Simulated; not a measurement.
# SiC: symmetry broken, then relaxed, part 3 of 4

Aim: for SiC, disturb the structure and relax it again and break the symmetry and see whether a relaxation comes back.

DFT PBE, scalar-relativistic, plane waves, PAW. The steps go on from the part before.

### 6 The undisturbed cell

input.yaml

```yaml
crystal:
  lattice:
    - [3.0941201809, 0.0, 0.0]
    - [-1.5470600904, 2.679586679, 0.0]
    - [0.0, 0.0, 10.1293392004]
  atoms:
    - { symbol: Si, position: [0.6666666667, 0.3333333333, 0.9378441878] }
    - { symbol: Si, position: [0.3333333333, 0.6666666667, 0.4378441878] }
    - { symbol: Si, position: [0.0, 0.0, 0.6878995565] }
    - { symbol: Si, position: [0.0, 0.0, 0.1878995565] }
    - { symbol: C, position: [0.6666666667, 0.3333333333, 0.7498074458] }
    - { symbol: C, position: [0.3333333333, 0.6666666667, 0.2498074458] }
    - { symbol: C, position: [0.0, 0.0, 0.5004478099] }
    - { symbol: C, position: [0.0, 0.0, 0.0004478099] }
basis:
  ecutwfc: 420
kpoints:
  mp_grid: { grid: [12, 12, 2] }
hamiltonian:
  xc: pbe
scf:
  occupations: { method: gaussian, width: 0.05 }
output:
  forces: true
  stress: true
  eigenvalues: true
```

On the command line:

```sh
$ dft run input.yaml --threads 2 --pin off --max-ram 5120MiB --backend cpu --events-out ev --progress --plain --runs-dir out
```

What it wrote:

```text
Warning: RAYON_NUM_THREADS=2 ignored (pool sized by the plan → 2); use --threads N
Engine: dft, x86_64-unknown-linux-gnu
Pseudopotentials: kind: paw
Pseudopotential: Si, paw, valence charge 4, recommended cutoff 420 eV (normal), Si.paw
Pseudopotential: C, paw, valence charge 4, recommended cutoff 420 eV (normal), C.paw
Functional definition: PBE
  parameter kappa = 0.804
  parameter beta = 0.06672455060314922
  exchange = pbe_x(kappa = kappa, mu = beta*pi^2/3)
  correlation = pbe_c(beta = beta)
Crystal: 8 atoms, lattice volume = 83.982 Å³
Basis set: ecut = 420 eV, 1629 PW (Γ), exchange–correlation on 48×48×144 points (8 copies of the dense FFT grid, shifted against one another)
Bands: 24, of which v1, the nominal top of the filled ones, is band 16 counted from 1 (15 counted from 0)
Symmetry: 12 space group operations
Space group: P63mc (ITA 186), of the structure as read, at distance tolerance 4.4e-5 Å
k-points: 38 of 288
Non-local potential: Si, projectors of the file, l = 0: 2, l = 1: 2, l = 2: 2
Non-local potential: C, projectors of the file, l = 0: 2, l = 1: 2, l = 2: 1
PAW form: soft (Blöchl's): semilocal exchange-correlation on the pseudo side does not see the compensation charge
PAW one-centre angular grid: Si, 110 points (default); XC on 64 Gauss nodes
PAW one-centre angular grid: C, 110 points (default); XC on 64 Gauss nodes
Initial density: superposition of atomic densities (neutral atoms: chi_scale 0, normalization atom), corrected by the library's trained network
Initial wavefunctions: pseudopotential atomic-orbital guess
Functional: x = pbe(κ = 0.804, μ = 0.2195149727645171), c = pbe(β = 0.06672455060314922)
SCF iter   1: F=—  HF=-3548.646049 eV  |F-HF|=—  |Δ(HF+E_count)|=         —  Δρ=2.81e-3  dr2=7.26e-3  ethr=1.77e-3  ⟨swp⟩=6.2  Hψ=5118  notcnv=0  defer=6
preconditioner: auto → none  [insulator: Δε(μ)=2.196 eV  Ē_g=11.831 eV  σ=0.050 eV  W_gap=1.00  n_scr=6 (ndim 8)  ℏωp=22.9 eV  f_vac=0.000  D(μ)=0.00/eV (n_scr^D=0)  ε∞_Penn≈4.8]
SCF iter   2: F=—  HF=-3548.645661 eV  |F-HF|=—  |Δ(HF+E_count)|=   3.88e-4  Δρ=7.49e-4  dr2=2.45e-4  ethr=2.27e-5  ⟨swp⟩=2.2  Hψ=1778  notcnv=0  defer=28
SCF iter   3: F=—  HF=-3548.645874 eV  |F-HF|=—  |Δ(HF+E_count)|=   2.13e-4  Δρ=3.06e-4  dr2=3.61e-5  ethr=7.66e-7  ⟨swp⟩=2.3  Hψ=1420  notcnv=0  defer=9
automatic band count: iteration 3 solves 23 bands in place of 24: the levels show a gap, and the empty bands left out lie too high to hold charge; the band table lists the bands solved (type scf.n_extra_bands for more)
SCF iter   4: F=—  HF=-3548.645829 eV  |F-HF|=—  |Δ(HF+E_count)|=   4.45e-5  Δρ=6.06e-5  dr2=6.64e-6  ethr=1.13e-7  ⟨swp⟩=2.0  Hψ=1371  notcnv=0  defer=9
SCF iter   5: F=—  HF=-3548.645829 eV  |F-HF|=—  |Δ(HF+E_count)|=   1.39e-7  Δρ=1.76e-5  dr2=1.83e-7  ethr=2.08e-8  ⟨swp⟩=2.0  Hψ=1213  notcnv=0  defer=9
SCF iter   6: F=-3548.645829 eV  HF=-3548.645829 eV  |F-HF|=1.23e-8  |Δ(HF+E_count)|=   2.84e-7  Δρ=4.01e-6  dr2=8.43e-9  ethr=3.13e-10  ⟨swp⟩=8.7  Hψ=4073  notcnv=0
SCF 1 converged in 6 iterations: F = -3548.645829 eV  dr2 = 8.43e-9
SCF converged after 6 iterations
Free energy (F): -3548.645829 eV
Harris-Foulkes:  -3548.645829 eV  (|F-HF|=1.23e-8)
Internal energy: -3548.645829 eV  (E = F + TS)
E sigma→0 (E₀):  -3548.645829 eV
Fermi energy:    10.475227 eV
--- Per-component energies (eV) ---
  E_band       = 110.132069
  E_kinetic    = 539.778780
  E_local      = -422.793464  (includes V_loc(G=0)·N_el)
  E_nonlocal   = 206.616310
  E_hartree    = 129.639544
  E_xc         = -421.023287
  E_vxc        = -436.196155  (∫ρ·V_xc dr)
  E_paw        = -2448.068164  (= ΣΔE_a)
  E_vpaw       = -36.552283  (= ΣTr[D̂ρ^β])
  E_aug_tail   = 0.000048  (compensation charges beyond the density's cutoff)
  E_ewald      = -1132.795597
  E_smearing   = -0.000000  (= −TS)
  E_closure    = 0.000000  (closes the sum)
  Σ components = -3548.645829   (vs F -3548.645829, Δ=0.00e0)
--- Forces (eV/Å), atoms counted from 1 ---
  atom   1  Si     0.00000000     0.00000000     0.00184041
  atom   2  Si    -0.00000000    -0.00000000     0.00184041
  atom   3  Si    -0.00000000    -0.00000000    -0.00135197
  atom   4  Si     0.00000000     0.00000000    -0.00135197
  atom   5  C      0.00000000     0.00000000    -0.00121367
  atom   6  C     -0.00000000    -0.00000000    -0.00121367
  atom   7  C      0.00000000     0.00000000     0.00072505
  atom   8  C     -0.00000000    -0.00000000     0.00072505
  max |Σ_I F_I| component: 3.58e-7 eV/Å
--- Stress (GPa, compression-positive) ---
       -0.003979      -0.000000      -0.000000
        0.000000      -0.003979       0.000000
       -0.000000       0.000000       0.014938
  P = ⅓ Tr σ = 0.0023 GPa (0.023 kbar)
--- Band table (eV; the first three rows and the last of 38) ---
  k-point 0: bands = ["-6.0022", "-4.8390", "-4.8032", "-2.4899", "0.8354", "5.0105", "5.0502", "8.1828", "8.1828", "8.6417", "8.6417", "8.7817", "8.7817", "9.3129", "9.3634", "9.3634", "14.3189", "14.8984", "15.4648", "15.5370", "16.2451", "16.2451", "16.2941"]
  k-point 1: bands = ["-5.7012", "-5.7012", "-3.4857", "-3.4857", "2.3175", "2.3175", "7.8248", "7.8248", "8.3253", "8.3253", "8.3253", "8.3253", "9.1577", "9.1577", "9.1577", "9.1577", "14.5272", "14.5272", "15.9661", "15.9661", "16.3445", "16.3445", "16.3445"]
  k-point 2: bands = ["-5.8830", "-4.7238", "-4.6874", "-2.3892", "0.9441", "5.0462", "5.0878", "7.5061", "7.9553", "8.1011", "8.2463", "8.5068", "8.6109", "8.9068", "9.2324", "9.3118", "14.6723", "15.2154", "15.4775", "15.7096", "16.1214", "16.1907", "16.4034"]
  k-point 37: bands = ["-1.4704", "-1.4704", "-1.3962", "-1.3962", "2.0509", "2.0509", "2.3404", "2.3404", "3.6856", "3.6856", "4.4129", "4.4129", "6.6335", "6.6335", "6.9390", "6.9390", "12.6035", "12.6035", "15.9558", "15.9558", "16.0350", "16.0350", "18.0198"]
```

Wall time 1.2 s (2 threads of AMD EPYC 9R45 (Zen 5), shared host); peak memory 0.39 GiB.

The reference gives a free energy of -3548.6458 eV, pressure 0.00 GPa, largest force 0.002 eV/Å and gap on the mesh 2.22 eV.

### 7 Breaking the symmetry

Cell sheared at random, sigma 0.01, atoms nudged by 0.01 Å. Displacements in the unstrained cell, with the mean shift removed:

| atom | ux (Å) | uy (Å) | uz (Å) |
| --- | --- | --- | --- |
| Si1 | -0.009 | -0.010 | 0.003 |
| Si2 | 0.009 | 0.003 | 0.007 |
| Si3 | 0.007 | 0.007 | -0.005 |
| Si4 | 0.020 | 0.006 | 0.007 |
| C5 | 0.007 | 0.004 | 0.001 |
| C6 | -0.009 | -0.003 | 0.004 |
| C7 | -0.013 | 0.002 | -0.006 |
| C8 | -0.012 | -0.009 | -0.013 |

Strain (xx, yy, zz, yz, xz, xy; engineering shear): (0.0095, 0.0087, -0.0182, 0.0071, -0.0042, -0.0147).

### 8 Single point of the disturbed structure

input.yaml

```yaml
crystal:
  lattice:
    - [3.1234973762, -0.0226695341, -0.0064205709]
    - [-1.5813810805, 2.7141419729, 0.01273048]
    - [-0.0210192678, 0.0359881171, 9.9453880184]
  atoms:
    - { symbol: Si, position: [0.6618327319, 0.3295959339, 0.9381659009] }
    - { symbol: Si, position: [0.3368405122, 0.6677345631, 0.4385805649] }
    - { symbol: Si, position: [0.0036236008, 0.0026180873, 0.6874504528] }
    - { symbol: Si, position: [0.0075873211, 0.0024012501, 0.1886218508] }
    - { symbol: C, position: [0.6695662597, 0.3347491253, 0.7499343443] }
    - { symbol: C, position: [0.3298105468, 0.665577523, 0.2502151215] }
    - { symbol: C, position: [-0.0038063059, 0.0006252292, 0.4998733318] }
    - { symbol: C, position: [-0.0054546666, -0.0033017119, -0.000843567] }
basis:
  ecutwfc: 420
kpoints:
  mp_grid: { grid: [12, 12, 2] }
hamiltonian:
  xc: pbe
scf:
  occupations: { method: gaussian, width: 0.05 }
output:
  forces: true
  stress: true
  eigenvalues: true
```

On the command line:

```sh
$ dft run input.yaml --threads 2 --pin off --max-ram 5120MiB --backend cpu --events-out ev --progress --plain --runs-dir out
```

What it wrote, cut to the lines that bear on the results:

```text
Warning: RAYON_NUM_THREADS=2 ignored (pool sized by the plan → 2); use --threads N
[...]
[... 4 set-up lines as earlier in the session ...]
[...]
Crystal: 8 atoms, lattice volume = 83.955 Å³
[...]
  atom   5  C      0.10876475    -0.01269307    -0.41227696
  atom   6  C      0.38481426     0.11988408    -0.27516677
  atom   7  C      0.49552040     0.02190371    -0.09175085
  atom   8  C      0.03905436    -0.00919014     0.20668845
[...]
--- Stress (GPa, compression-positive) ---
       -4.657031       2.972340       1.157605
        2.972340      -4.207208      -1.074032
        1.157605      -1.074032       9.598089
  P = ⅓ Tr σ = 0.2446 GPa (2.446 kbar)
--- Band table (eV; the first three rows and the last of 148) ---
[... band rows left out ...]
[...]
```

It took 4.5 s on 2 threads of AMD EPYC 9R45 (Zen 5), shared host; peak memory 0.52 GiB.

(Part 3 of 4 ends here.)
